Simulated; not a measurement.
# BW2: energy over volume and cell shape

How does the energy of BW2 (I4/mcm, No. 140; 6 atoms in the cell) change over two coordinates at once? A grid of runs gives the map.

Method: DFT PBE, scalar-relativistic, plane waves, PAW.

15 further runs of the same task are left out: 15 set aside as unsound or not needed.

**Measured values to compare with.**

A printed reference work, data compilation, original work of 1947 reports, for a bulk crystal of BW2: lattice constant a 5.564 Å; lattice constant c 4.74 Å.

The results are compared with them further down.

## Step 1: The starting structure

The structure is tetragonal, space group I4/mcm (No. 140). The conventional cell has a = 5.568 Å, b = 5.568 Å, c = 4.744 Å, α = 90.00°, β = 90.00°, γ = 90.00°. B (site symmetry 422) has 2 B at 2.37 Å and 8 W at 2.38 Å as nearest neighbours. Around W (site symmetry m2m) lie 4 B at 2.38 Å and 3 W at 2.66 to 2.69 Å.

Coordinates:

```cif
data_structure
_symmetry_space_group_name_H-M 'I4/mcm'
_symmetry_Int_Tables_number 140
_cell_length_a 5.5680
_cell_length_b 5.5680
_cell_length_c 4.7440
_cell_angle_alpha 90.000
_cell_angle_beta 90.000
_cell_angle_gamma 90.000
_cell_volume 147.08
loop_
_atom_site_label
_atom_site_type_symbol
_atom_site_symmetry_multiplicity
_atom_site_Wyckoff_symbol
_atom_site_fract_x
_atom_site_fract_y
_atom_site_fract_z
_atom_site_occupancy
B1 B 4 a 0.00000 0.00000 0.25000 1
W1 W 8 h 0.16920 0.66920 0.00000 1
```

Source of the structure: the Crystallography Open Database.

## Step 2: Probe: one point at the start

File input.yaml:

```yaml
crystal:
  lattice:
    - [-2.784, 2.784, 2.372]
    - [2.784, -2.784, 2.372]
    - [2.784, 2.784, -2.372]
  atoms:
    - { symbol: B, position: [0.25, 0.25, 0.0] }
    - { symbol: B, position: [0.75, 0.75, 0.0] }
    - { symbol: W, position: [0.6692, 0.1692, 0.8384] }
    - { symbol: W, position: [0.1692, 0.3308, 0.5] }
    - { symbol: W, position: [0.3308, 0.8308, 0.1616] }
    - { symbol: W, position: [0.8308, 0.6692, 0.5] }
basis:
  ecutwfc: 520.0
kpoints:
  mp_grid: { grid: [6, 6, 6] }
hamiltonian:
  xc: pbe
  pseudopotentials: { kind: paw }
scf:
  occupations: { method: gaussian, width: 0.1 }
output:
  forces: true
  stress: true
  eigenvalues: true
```

Started as:

```
> dft run input.yaml --threads 4 --pin off --max-ram 8192MiB --backend cpu --events-out ev --progress --plain --runs-dir out
```

Standard output (excerpt; [...] marks lines left out):

```text
[...]
SCF converged after 6 iterations
Free energy (F): -41852.713394 eV
[...]
E sigma→0 (E₀):  -41852.707420 eV
Entropy (-TS):   -0.011947 eV (-1.991 meV/atom)
Fermi energy:    21.791516 eV
[...]
--- Forces (eV/Å), atoms counted from 1 ---
  atom   1  B     -0.00000000     0.00000000     0.00000000
  atom   2  B      0.00000000     0.00000000     0.00000000
  atom   3  W      0.06257870     0.06257870     0.00000000
  atom   4  W     -0.06257870     0.06257870    -0.00000000
  atom   5  W     -0.06257870    -0.06257870     0.00000000
  atom   6  W      0.06257870    -0.06257870    -0.00000000
[...]
--- Stress (GPa, compression-positive) ---
        3.778580      -0.000000       0.000000
       -0.000000       3.778580       0.000000
       -0.000000       0.000000       6.747066
  P = ⅓ Tr σ = 4.7681 GPa (47.681 kbar)
--- Band table (eV; the first three rows and the last of 30) ---
[...]
```

It took 3.5 s on 4 threads of Arm Neoverse N1, shared host; peak memory 0.44 GiB.

Read-out: pressure 4.8 GPa, largest force 0.09 eV/Å, gap on this mesh none (metal). By this gap the next run takes a mesh of 10×10×10.

(Continued in part 2 of 4.)
